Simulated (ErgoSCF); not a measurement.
# One shape, several levels: CH3N (methanimine)

Aim: a comparison of 6 runs (HF/STO-3G, HF/3-21G, HF/def2-SVP, B3LYP/6-31G*, PBE0/def2-SVP, PBE0/6-311+G**) of CH3N (methanimine). 

Program for the calculation: ErgoSCF 3.8.

1 further run of the same task is left out (set aside as unsound or not needed).

**What is known from experiment.**

The vibrational fundamentals are the best established values. They were measured by infrared absorption at $3.2\ \mathrm{K}$ on molecules isolated in solid para-hydrogen [2]. The matrix was deposited from methylamine, $\mathrm{Cl_2}$ and para-hydrogen, then photolysed to release Cl atoms and irradiated in the infrared [2]. Nine lines were assigned to methanimine, whose spectrum in this host was already known [2]; they match the nine modes of the molecule.

The N–H stretch lies at $3260.2\ \mathrm{cm^{-1}}$ and the two C–H stretches at $3022.4$ and $2912.1\ \mathrm{cm^{-1}}$ [2]. The C=N stretch is at $1637.4\ \mathrm{cm^{-1}}$, the $\mathrm{CH_2}$ scissor at $1450.2\ \mathrm{cm^{-1}}$ and the H–N–C bend at $1343.3\ \mathrm{cm^{-1}}$ [2]. The three lowest fundamentals are at $1125.1$, $1060.3$ and $1056.9\ \mathrm{cm^{-1}}$ [2]. The last two are an in-plane and an out-of-plane mode, so they are better matched by symmetry than by order.

Para-hydrogen perturbs the molecule little, and the gas-phase band origins lie within about $3\ \mathrm{cm^{-1}}$ of these lines. Anharmonicity matters far more: harmonic wavenumbers lie above the fundamentals, by roughly $100$ to $200\ \mathrm{cm^{-1}}$ for the N–H and C–H stretches and by some tens or less for the other modes.

The geometry comes from reference works and is not a fine test of a calculation. The C=N bond length is $1.273\ \mathrm{Å}$ and the N–H length $1.023\ \mathrm{Å}$ [4]; the H–N–C angle is $110.5^\circ$ [3].

The compiled first ionisation energy is $9.9\ \mathrm{eV}$ [1]. This is close to the known adiabatic threshold; the vertical energy is higher by about half an electronvolt.

The separate C–H lengths are doubtful. An older structure gives $1.081\ \mathrm{Å}$ for the bond anti to N–H and $1.103\ \mathrm{Å}$ for the syn bond [4]. The syn bond is indeed the longer, but the difference of $0.022\ \mathrm{Å}$ is several times too large. Their mean, $1.092\ \mathrm{Å}$, is the safer figure for comparison.

Sources

[1] a printed reference work, on gas-phase proton affinities and ionisation energies
[2] "A chemical link between methylamine and methylene imine and implications for interstellar glycine formation" (2022, doi:10.1038/s42004-022-00677-5)
[3] a printed reference work, on equilibrium geometries of small hydride molecules
[4] a printed reference work, on calculated and experimental geometries of small molecules

The runs below aren't set against these values.

## Step 1: The system as given

CH3N: 5 atoms, total charge 0, spin state singlet. SMILES: `C=N`. The coordinates come from a PBE0-D4/def2-TZVP relaxation.

Bond lengths: C1–N2 1.261 Å, C1–H3 1.096 Å, C1–H4 1.092 Å, N2–H5 1.021 Å. Angles: C1–N2–H5 111.0°, N2–C1–H3 124.9°, N2–C1–H4 118.8°, H3–C1–H4 116.3°.

## Step 2: A single-point energy at HF/STO-3G (run 1)

The input, input.xyz:

```xyz
5

C     -0.037200    -0.386500     0.038000
N      0.623200     0.654300    -0.225900
H     -1.090200    -0.400600     0.342700
H      0.457500    -1.356900    -0.036200
H      0.046700     1.489800    -0.118600
```

The input, run.inp:

```
set_nthreads("env")
molecule "input.xyz"
scf.use_diagonalization = 1
scf.max_number_of_iterations = 120
scf.output_mulliken_pop = 1
tmpdir = "."
basis = "STO-3G"
run "HF"
```

The basis set STO-3G is read from a file made from the Basis Set Exchange's data (not shown).

Command:

```
ergo < run.inp
```

The program printed:

```text
[...]
INSC SCF_general constructor, number of basis functions: 13
[...]
INSC Energy   1 =        -73.19452594464
[...]
INDE E_LUMO =          0.29878871853
[...]
INSC Energy  11 =        -92.82195099772  ( diff     -0.000000000002245 )
[...]
RESC CONVERGED after  11 iterations.
RESC FINAL ENERGY:        -92.82195099772
[...]
INSC SCF: dipole_moment_x [atomic units] =      -0.68820231
INSC SCF: dipole_moment_y [atomic units] =      -0.06795982
INSC SCF: dipole_moment_z [atomic units] =       0.20327501
[...]
```

It took 0.68 s on 1 thread of Intel Xeon 6975P-C (Granite Rapids), shared host; peak memory 0.26 GiB.

## Step 3: The energy at HF/3-21G (run 2)

The input, ergo.in:

```
set_nthreads(1)
molecule_inline Angstrom
C       -0.037200      -0.386500       0.038000
N        0.623200       0.654300      -0.225900
H       -1.090200      -0.400600       0.342700
H        0.457500      -1.356900      -0.036200
H        0.046700       1.489800      -0.118600
EOF
spin_polarization = 0
scf.max_number_of_iterations = 120
tmpdir = "."
scf.output_mulliken_pop = 1
scf.use_diagonalization = 1
basis = "3-21G"
run "HF"
```

The basis set 3-21G is read from a file made from the Basis Set Exchange's data (not shown).

Command:

```
ergo ergo.in
```

The program printed:

```text
[...]
INSC SCF_general constructor, number of basis functions: 24
[...]
INSC Energy   1 =        -53.80160062611
[...]
INDE E_LUMO =          0.17548196624
[...]
INSC Energy  13 =        -93.49383675010  ( diff     -0.000000000005912 )
[...]
RESC CONVERGED after  13 iterations.
RESC FINAL ENERGY:        -93.49383675010
[...]
INSC SCF: dipole_moment_x [atomic units] =      -0.85300665
INSC SCF: dipole_moment_y [atomic units] =      -0.13132381
INSC SCF: dipole_moment_z [atomic units] =       0.25527574
[...]
```

Wall time 0.91 s (1 thread of Intel Xeon 6975P-C (Granite Rapids), shared host); peak memory 0.26 GiB.

## Step 4: The energy at HF/def2-SVP (run 3)

The input, job.ego:

```
set_nthreads(1)
molecule_inline Angstrom
C     -0.037200    -0.386500     0.038000
N      0.623200     0.654300    -0.225900
H     -1.090200    -0.400600     0.342700
H      0.457500    -1.356900    -0.036200
H      0.046700     1.489800    -0.118600
EOF
scf.max_number_of_iterations = 120
tmpdir = "."
scf.use_diagonalization = 1
basis = "def2-SVP"
scf.output_mulliken_pop = 1
charge = 0
run "HF"
```

The basis set def2-SVP is read from a file made from the Basis Set Exchange's data (not shown).

Command:

```
ergo < job.ego
```

The program printed:

```text
[...]
INSC SCF_general constructor, number of basis functions: 43
[...]
INSC Energy   1 =        -30.40199543990
[...]
INDE E_LUMO =          0.15922682039
[...]
INSC Energy  14 =        -93.95966791888  ( diff     -0.000000000002444 )
[...]
RESC CONVERGED after  14 iterations.
RESC FINAL ENERGY:        -93.95966791888
[...]
INSC SCF: dipole_moment_x [atomic units] =      -0.81185211
INSC SCF: dipole_moment_y [atomic units] =      -0.17165326
INSC SCF: dipole_moment_z [atomic units] =       0.24625189
[...]
```

Wall time 3.6 s (1 thread of Intel Xeon 6975P-C (Granite Rapids), shared host); peak memory 0.26 GiB.

Runs 4 to 5 aren't shown in full; the table further down has their settings and results.

## Step 5: The energy at PBE0/6-311+G(d,p) (run 6)

The input, input.ego:

```
set_nthreads(1)
molecule_inline
C   -0.07029781  -0.73037915   0.07180959
N    1.17767732   1.23644780  -0.42688913
H   -2.06017942  -0.75702429   0.64760914
H    0.86454970  -2.56416938  -0.06840809
H    0.08825021   2.81531398  -0.22412152
EOF
scf.output_mulliken_pop = 1
basis = "6-311+G**"
XC.sparse_mode = 0
scf.use_diagonalization = 1
XC.radint = 1e-11
XC.angint = 41
tmpdir = "."
scf.max_number_of_iterations = 120
run "PBE0"
```

The basis set 6-311+G** is read from a file made from the Basis Set Exchange's data (not shown).

Command:

```
ergo < input.ego
```

The program printed:

```text
[...]
INDF Weighted mixed functional:
[...]
INSC Energy   1 =        -37.67342251913
[...]
INDE E_LUMO =         -0.02181933009
[...]
INSC Energy  14 =        -94.54065255795  ( diff      0.000000000000313 )
[...]
RESC CONVERGED after  14 iterations.
RESC FINAL ENERGY:        -94.54065255795
[...]
INSC SCF: dipole_moment_x [atomic units] =      -0.79831006
INSC SCF: dipole_moment_y [atomic units] =      -0.16604745
INSC SCF: dipole_moment_z [atomic units] =       0.24195150
[...]
```

Run time: 9.9 s. Hardware: 1 thread of Intel Xeon 6975P-C (Granite Rapids), shared host; peak memory 0.26 GiB.

## Step 6: All runs side by side

| run | level | integration grid | radint | energy (Eh) | dipole moment (D) | wall time |
| --- | --- | --- | --- | --- | --- | --- |
| 1 | HF/STO-3G | – | – | -92.821951 | 1.83 | 0.68 s |
| 2 | HF/3-21G | – | – | -93.493837 | 2.29 | 0.91 s |
| 3 | HF/def2-SVP | – | – | -93.959668 | 2.20 | 3.6 s |
| 4 | B3LYP/6-31G* (spherical functions) | Turbo | 1e-11 | -94.624716 | 1.94 | 7.5 s |
| 5 | PBE0/def2-SVP | Turbo | 1e-11 | -94.440685 | 1.93 | 6 s |
| 6 | PBE0/6-311+G** | Turbo | 1e-11 | -94.540653 | 2.16 | 9.9 s |

## Step 7: Results

| quantity | value |
| --- | --- |
| run 6: total energy | -94.54065 Eh |
| run 6: dipole moment | 2.16 D |

What this shows: The dipole moment (its size) runs from 1.83 D (HF/STO-3G) to 2.29 D (HF/3-21G). Totals of different functionals can't be ranked against each other. In run 1 the basis is minimal, so the values are rough. All runs together took 29 s, the longest 9.9 s.
